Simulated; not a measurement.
# Fe2B (I4/mcm): from the first guess to the electronic structure, part 3 of 3

Aim: bring Fe2B (I4/mcm) to zero pressure, then compute its bands, density of states and charges.

DFT LDA, scalar-relativistic, plane waves, PAW. The steps go on from the part before.

### 5 Bands and density of states at the final cell

The COD entry's cell or inner coordinates are ideal or old and differ from later refinements, so a difference from it is no clean test against experiment.

input.yaml reads:

```yaml
crystal:
  lattice:
    - [-2.4633450106, 2.4633450106, 2.0408184104]
    - [2.4633450106, -2.4633450106, 2.0408184104]
    - [2.4633450106, 2.4633450106, -2.0408184104]
  atoms:
    - { symbol: Fe, position: [0.1637309532, 0.6637309532, 0.8274619064], spin: 1.44 }
    - { symbol: Fe, position: [0.3362690468, 0.1637309532, 0.5], spin: 1.44 }
    - { symbol: Fe, position: [0.8362690468, 0.3362690468, 0.1725380936], spin: 1.44 }
    - { symbol: Fe, position: [0.6637309532, 0.8362690468, 0.5], spin: 1.44 }
    - { symbol: B, position: [0.75, 0.75, 0.0] }
    - { symbol: B, position: [0.25, 0.25, 0.0] }
basis:
  ecutwfc: 420
  ecutrho_ratio: 4
kpoints:
  mp_grid: { grid: [12, 12, 12] }
  band_path:
    path:
      - [[0.0, 0.0, 0.0], [0.0, 0.0, 0.5], [-0.5, 0.5, 0.5], [0.0, 0.0, 0.0], [0.42159248, 0.42159248, -0.42159248]]
      - [[-0.42159248, 0.57840752, 0.42159248], [-0.5, 0.5, 0.5]]
      - [[0.0, 0.0, 0.5], [0.25, 0.25, 0.25], [0.0, 0.5, 0.0], [0.0, 0.0, 0.0]]
    npoints: 14
hamiltonian:
  xc: lda
scf:
  occupations: { method: gaussian, width: 0.05 }
  lower_state_search: "off"
  n_extra_bands: 28
output:
  forces: true
  stress: true
  eigenvalues: true
  populations: true
  dos: { projected: true, de: 0.02, nscf_kmesh: { grid: [18, 18, 18] } }
  bader: true
magnetization:
  spin_polarized: true
checkpoint:
  read: start.run
  write: ck
  compress: false
  write_wavefunctions: false
  write_every: 100000
```

The run starts from a saved state of the same cell, the folder start.run.

Run with:

```bash
> dft run input.yaml --threads 2 --pin off --max-ram 5120MiB --backend cpu --events-out ev --progress --plain --runs-dir out
```

Log:

```text
Warning: RAYON_NUM_THREADS=2 ignored (pool sized by the plan → 2); use --threads N
scf.n_extra_bands = 28 over 35 filled bands (N_el = 70.0): the run solves 63 bands
Engine: dft, x86_64-unknown-linux-gnu
Pseudopotentials: kind: paw
Pseudopotential: Fe, paw, valence charge 16, recommended cutoff 420 eV (normal), Fe.paw
Pseudopotential: B, paw, valence charge 3, recommended cutoff 420 eV (normal), B.paw
Functional definition: SPW92
  exchange = slater_x
  correlation = pw_c
Crystal: 6 atoms, lattice volume = 49.535 Å³
Basis set: ecut = 420 eV, 979 PW (Γ)
Bands: 63, of which v1, the nominal top of the filled ones, is band 35 counted from 1 (34 counted from 0)
Symmetry: 16 space group operations
Space group: I4/mcm (ITA 140), of the structure as read, at distance tolerance 3.7e-5 Å
Magnetic group: BNS 140.541 (UNI 1201), of the structure as read, at distance tolerance 3.7e-5 Å
k-points: 163 of 1728
Non-local potential: Fe, projectors of the file, l = 0: 3, l = 1: 2, l = 2: 3, l = 3: 1
Non-local potential: B, projectors of the file, l = 0: 2, l = 1: 2, l = 2: 1
PAW form: soft (Blöchl's): semilocal exchange-correlation on the pseudo side does not see the compensation charge
PAW frozen core: Fe, regenerated for the run's functional, and the local potential with it (the file was generated under x = pbe(κ = 0.804, μ = 0.2195149727645171), c = pbe(β = 0.06672455060314922))
PAW frozen core: B, regenerated for the run's functional, and the local potential with it (the file was generated under x = pbe(κ = 0.804, μ = 0.2195149727645171), c = pbe(β = 0.06672455060314922))
PAW one-centre angular grid: Fe, 590 points (default); XC on 64 Gauss nodes
PAW one-centre angular grid: B, 110 points (default); XC on 64 Gauss nodes
Initial density: read from a saved state, or passed on in memory by an earlier SCF of this step, an earlier step, the calling program or the single point that the run made first
Starting moments: Σ|m| = 5.76 μB on 4 of 6 sites; this step starts from the density that it was given
Initial wavefunctions: pseudopotential atomic-orbital guess
Functional: x = slater, c = lda
iter 1 solved again at ethr=2.10e-8 eV; its pass at ethr=3.10e-3 eV (dr2=1.47e-5 eV) is discarded
SCF iter   1: F=—  HF=-17981.848265 eV  |F-HF|=—  |Δ(HF+E_count)|=         —  Δρ=1.64e-7 (↑1.64e-7 ↓1.47e-7)  dr2=1.17e-11  dr2_m=3.05e-12  M=5.237 μB ∫|m|=5.660 μB  β_m=0.30  ethr=2.10e-8  ⟨swp⟩=4.3  Hψ=154206  notcnv=0  defer=1
eigensolver tolerance schedule: the retry pair's looser diagonalisation over-reported the residual by 1254822.50 of it (diagonalisation noise at an unbounded share of the residual, at the tolerance the schedule requests for it); recorded, not acted on — ethr = c·dr2/N_el stays at c = 1.0e-1
preconditioner: auto → Kerker (q_TF=auto, 2.890 Å⁻¹)  [metal: Δε(μ)=0.001 eV  Ē_g=16.296 eV  σ=0.050 eV  W_gap=0.02  n_scr=16 (ndim 8)  ℏωp=32.5 eV  f_vac=0.000  D(μ)=5.93/eV (n_scr^D=70)]
spin=Collinear: Kerker preconditioning applied to the charge; magnetization (m = ρ↑ − ρ↓) channel mixes plain (no charge-response kernel on spin).
SCF iter   2: F=-17981.848265 eV  HF=-17981.848265 eV  |F-HF|=3.64e-12  |Δ(HF+E_count)|=   1.21e-7  Δρ=4.79e-8 (↑4.79e-8 ↓4.26e-8)  dr2=8.88e-13  dr2_m=3.84e-13  M=5.237 μB ∫|m|=5.660 μB  ethr=1.00e-12  ⟨swp⟩=8.0  Hψ=74330  notcnv=0
SCF 1 converged in 2 iterations: F = -17981.848265 eV  dr2 = 8.88e-13
NSCF: frozen V_eff on 115 k-points
NSCF: frozen V_eff on 480 k-points
SCF converged after 2 iterations
Magnetization: 5.2371 μB (37.6186 up, 32.3814 down)
Absolute magnetization: 5.6607 μB (∫|ρ↑−ρ↓|, with the PAW one-centre terms)
Spin contamination: 0.0499 ħ² per cell (⟨S²⟩ above its minimum at these occupations)
Per-site moments (μB) at R_I (Å): [(1.309788864600574, 0.8688541381545347), (1.3097888646005738, 0.8688541381545347), (1.309788864600574, 0.8688541381545347), (1.309788864600574, 0.8688541381545347), (-0.06220069198635059, 0.8418375942900002), (-0.06220069198635061, 0.8418375942900002)]
Free energy (F): -17981.848265 eV
Harris-Foulkes:  -17981.848265 eV  (|F-HF|=3.64e-12)
Internal energy: -17981.840850 eV  (E = F + TS)
E sigma→0 (E₀):  -17981.844557 eV
Entropy (-TS):   -0.007415 eV (-1.236 meV/atom)
Fermi energy:    20.339701 eV
--- Per-component energies (eV) ---
  E_band       = -670.124934
  E_kinetic    = 1528.097670
  E_local      = -8307.682401  (includes V_loc(G=0)·N_el)
  E_nonlocal   = 897.211159
  E_hartree    = 3547.810817
  E_xc         = -543.895425
  E_vxc        = -697.472074  (∫ρ·V_xc dr)
  E_paw        = -5358.735367  (= ΣΔE_a)
  E_vpaw       = -1185.903827  (= ΣTr[D̂ρ^β])
  E_aug_tail   = 0.002855  (compensation charges beyond the density's cutoff)
  E_ewald      = -9746.347969
  E_core_change = 1.697811  (= ΣΔE_core)
  E_smearing   = -0.007415  (= −TS)
  E_closure    = 0.000000  (closes the sum)
  Σ components = -17981.848265   (vs F -17981.848265, Δ=0.00e0)
--- Forces (eV/Å), atoms counted from 1 ---
  atom   1  Fe    -0.00004443    -0.00004443     0.00000000
  atom   2  Fe    -0.00004443     0.00004443    -0.00000000
  atom   3  Fe     0.00004443     0.00004443     0.00000000
  atom   4  Fe     0.00004443    -0.00004443     0.00000000
  atom   5  B      0.00000000     0.00000000     0.00000000
  atom   6  B      0.00000000    -0.00000000    -0.00000000
  max |Σ_I F_I| component: 4.86e-17 eV/Å
--- Stress (GPa, compression-positive) ---
       -0.000367      -0.000000      -0.000000
       -0.000000      -0.000367       0.000000
       -0.000000       0.000000       0.002406
  P = ⅓ Tr σ = 0.0006 GPa (0.006 kbar)
--- Band table (eV; the first three rows and the last of 326) ---
  k-point 0 ↑: bands = ["-66.8651", "-66.7936", "-66.7304", "-66.7304", "-33.4221", "-33.3668", "-33.3668", "-33.3667", "-33.3667", "-33.3514", "-33.3004", "-33.2190", "-33.1749", "-33.0120", "-32.9916", "-32.9916", "7.6127", "13.4656", "14.9896", "15.0893", "15.4186", "15.4186", "16.0652", "16.2750", "16.2750", "16.5123", "16.5123", "16.9218", "18.0136", "18.3088", "18.4161", "18.7414", "18.7414", "19.2238", "19.7035", "19.7035", "20.2078", "21.3643", "22.4719", "22.4719", "24.0465", "24.0465", "25.2928", "25.7687", "26.2433", "29.9500", "30.0659", "30.0659", "30.3486", "32.2545", "34.5165", "34.8615", "35.6436", "35.6436", "36.6676", "36.6676", "43.8170", "44.6243", "45.4286", "45.6289", "46.2675", "48.8932", "48.8932"]
  k-point 1 ↑: bands = ["-66.8634", "-66.7937", "-66.7320", "-66.7304", "-33.4222", "-33.3785", "-33.3722", "-33.3669", "-33.3668", "-33.3329", "-33.2965", "-33.2221", "-33.1682", "-33.0133", "-32.9986", "-32.9919", "7.6884", "13.4989", "14.7667", "14.7906", "15.6120", "15.6654", "16.0877", "16.2129", "16.2630", "16.4703", "16.5375", "16.8997", "18.0419", "18.3118", "18.4247", "18.6502", "18.7070", "19.2992", "19.6963", "19.7594", "20.2163", "21.3024", "22.1495", "22.5151", "23.9232", "24.0139", "25.3982", "25.9029", "26.6270", "29.4539", "30.1631", "30.5133", "30.8231", "32.2951", "33.7555", "33.7624", "36.3766", "36.5652", "36.5668", "36.8484", "43.2400", "44.6729", "45.4429", "45.6661", "46.0186", "48.6228", "49.3597"]
  k-point 2 ↑: bands = ["-66.8584", "-66.7938", "-66.7368", "-66.7304", "-33.4206", "-33.3878", "-33.3854", "-33.3668", "-33.3660", "-33.3071", "-33.2874", "-33.2306", "-33.1510", "-33.0179", "-33.0172", "-32.9929", "7.9091", "13.5957", "14.2583", "14.4927", "15.7153", "15.8837", "16.1523", "16.2293", "16.3160", "16.3448", "16.6083", "16.8179", "18.1111", "18.3521", "18.4469", "18.4798", "18.6098", "19.4327", "19.6776", "19.8854", "20.2400", "21.1888", "21.5217", "22.5762", "23.6063", "23.9414", "25.5284", "26.2653", "27.5071", "29.2225", "30.4473", "30.9405", "31.8326", "32.4105", "32.6199", "32.8448", "35.6338", "36.3247", "37.8546", "38.3417", "42.1322", "44.1427", "45.1966", "45.6921", "46.2119", "48.1498", "49.3507"]
  k-point 162 ↓: bands = ["-65.2459", "-65.2459", "-65.2310", "-65.2308", "-32.0890", "-31.9402", "-31.9086", "-31.8426", "-31.7804", "-31.7804", "-31.7118", "-31.6559", "-31.6089", "-31.6089", "-31.5758", "-31.5758", "10.5753", "12.8401", "13.5739", "13.5739", "15.8891", "16.4051", "16.4051", "16.8968", "17.4693", "18.0739", "18.5053", "18.5954", "18.7244", "18.7244", "19.4563", "19.7280", "20.1511", "20.1511", "20.9189", "21.4383", "21.4383", "21.5414", "21.7912", "21.7912", "22.0003", "23.5387", "27.9498", "27.9498", "30.3907", "31.9625", "32.8515", "32.8515", "33.3486", "34.3989", "34.7914", "34.7914", "38.3034", "38.3768", "39.3997", "39.3997", "40.9296", "42.7863", "42.9090", "42.9090", "43.4618", "43.7026", "45.6414"]
--- Löwdin populations: 6 sites ---
  site symbol       q [e]    m [muB]
     0     Fe     15.5413     1.3781
     1     Fe     15.5413     1.3781
     2     Fe     15.5413     1.3781
     3     Fe     15.5413     1.3781
     4      B      3.6524    -0.1141
     5      B      3.6524    -0.1141
  spilling = 0.007574 (of n_electrons = 70.000000)
--- Bader charges: 6 sites ---
  site symbol  charge [e]  shift [e]    m [muB]
     0     Fe      0.1788     0.0043     1.3499
     1     Fe      0.1788     0.0043     1.3499
     2     Fe      0.1788     0.0043     1.3499
     3     Fe      0.1788     0.0043     1.3499
     4      B     -0.3578     0.0087    -0.0813
     5      B     -0.3573     0.0087    -0.0813
  estimated error of the sums over rays = 4.4e-4 e
```

Run time: 3.8 min. Hardware: 2 threads of Intel Xeon at 2.50GHz (Skylake/Cascade Lake), shared host; peak memory 1.7 GiB.

In short: volume 8.256 Å³/atom, pressure 0.00 GPa, no gap, moments in the atoms' spheres Fe 1.31; B -0.06 μB.

Levels next to the Fermi level at the named points, in eV from the Fermi level:

```csv
point,filled,empty
Γ ↑,-0.64 -0.64 -0.13,1.02 2.13 2.13
X ↑,-1.23 -0.63 -0.26,0.01 0.08 1.15
M ↑,-0.78 -0.23 -0.23,0.04 0.24 0.24
Z ↑,-0.10 -0.10 -0.07,0.16 0.16 0.38
Z0 ↑,-0.10 -0.10 -0.07,0.16 0.16 0.38
P ↑,-0.51 -0.20 -0.20,0.22 0.22 3.97
N ↑,-0.55 -0.28 -0.28,0.13 0.13 2.66
Γ ↓,-0.73 -0.31 -0.31,0.25 0.66 0.66
X ↓,-0.84 -0.34 -0.18,0.05 0.79 1.13
M ↓,-0.61 -0.19 -0.19,0.58 1.10 1.10
Z ↓,-0.44 -0.44 -0.25,0.30 1.13 1.24
Z0 ↓,-0.44 -0.44 -0.25,0.30 1.13 1.24
P ↓,-1.89 -0.19 -0.19,0.30 0.30 0.73
N ↓,-1.75 -0.33 -0.33,0.52 0.52 0.80
```

Bands that cross the Fermi level on the path (counted from 0), with the number of crossings: 36 ↑: 3, 37 ↑: 12, 38 ↑: 2, 31 ↓: 6, 32 ↓: 8, 33 ↓: 3.

Counts of states by energy window, in eV from the Fermi level:

| from | to | up | down | Fe 3d | B 2p |
| --- | --- | --- | --- | --- | --- |
| -7 | -6 | 0.99 | 0.77 | 0.63 | 0.71 |
| -6 | -5 | 1.33 | 1.00 | 1.24 | 0.70 |
| -5 | -4 | 2.33 | 1.27 | 2.47 | 0.80 |
| -4 | -3 | 4.89 | 2.82 | 5.98 | 1.14 |
| -3 | -2 | 2.28 | 4.00 | 5.45 | 0.39 |
| -2 | -1 | 2.98 | 1.86 | 4.48 | 0.14 |
| -1 | 0 | 4.45 | 2.57 | 6.66 | 0.18 |
| 0 | 1 | 2.00 | 3.82 | 5.31 | 0.30 |
| 1 | 2 | 0.82 | 3.05 | 3.28 | 0.36 |
| 2 | 3 | 0.78 | 1.08 | 1.11 | 0.57 |
| 3 | 4 | 0.73 | 0.86 | 0.70 | 0.64 |
| 4 | 5 | 0.31 | 0.82 | 0.40 | 0.46 |
| 5 | 6 | 1.15 | 0.31 | 0.32 | 0.51 |

The projection uses the shells of the potentials' files: it has no valence p orbitals on Fe, so such weight is missing from the shares.

Spin moments on the atoms, as numbers (put along z; the direction is arbitrary without spin–orbit coupling):

```
atom  x (μB)  y (μB)  z (μB)
 Fe1    0.00    0.00    1.31
 Fe2    0.00    0.00    1.31
 Fe3    0.00    0.00    1.31
 Fe4    0.00    0.00    1.31
  B5    0.00    0.00   -0.06
  B6    0.00    0.00   -0.06
```

### 6 Results

This closing draws on all 3 parts. Changes of volume or cell count from the first structure of part 1.

| quantity | value |
| --- | --- |
| space group | I4/mcm (No. 140) |
| conventional cell | a = 4.927 Å, b = 4.927 Å, c = 4.082 Å, α = 90.00°, β = 90.00°, γ = 90.00° |
| volume | 8.256 Å³/atom |
| pressure | 0.00 GPa |
| gap | none (metal) |
| states at the Fermi level | 5.6 per eV per cell |
| spin moments in spheres | Fe 1.31; B -0.06 μB |
| Bader charges | Fe +0.18; B -0.36 e |

**Reading.** From the first run shown, the volume went from 9.19 to 8.26 Å³/atom (-10.1 %) in 2 runs, where the pressure is zero within 0.01 GPa. Only this one magnetic order is considered here. There is no gap at this level of theory; the largest share of the states at the Fermi level is Fe 3d (95 % of the projected weight). The Bader partition leaves Fe most positive, at +0.18 e. A measured lattice constant a of Fe2B is 5.1087 Å (a printed reference work, data compilation, original work of 1968); the calculated 4.927 Å misses it by -3.6 %. The calculation is for 0 K without zero-point motion. Measured lattice constant c of Fe2B: 4.2497 Å (a printed reference work, data compilation, original work of 1968). This calculation gives 4.082 Å (-4.0 %).
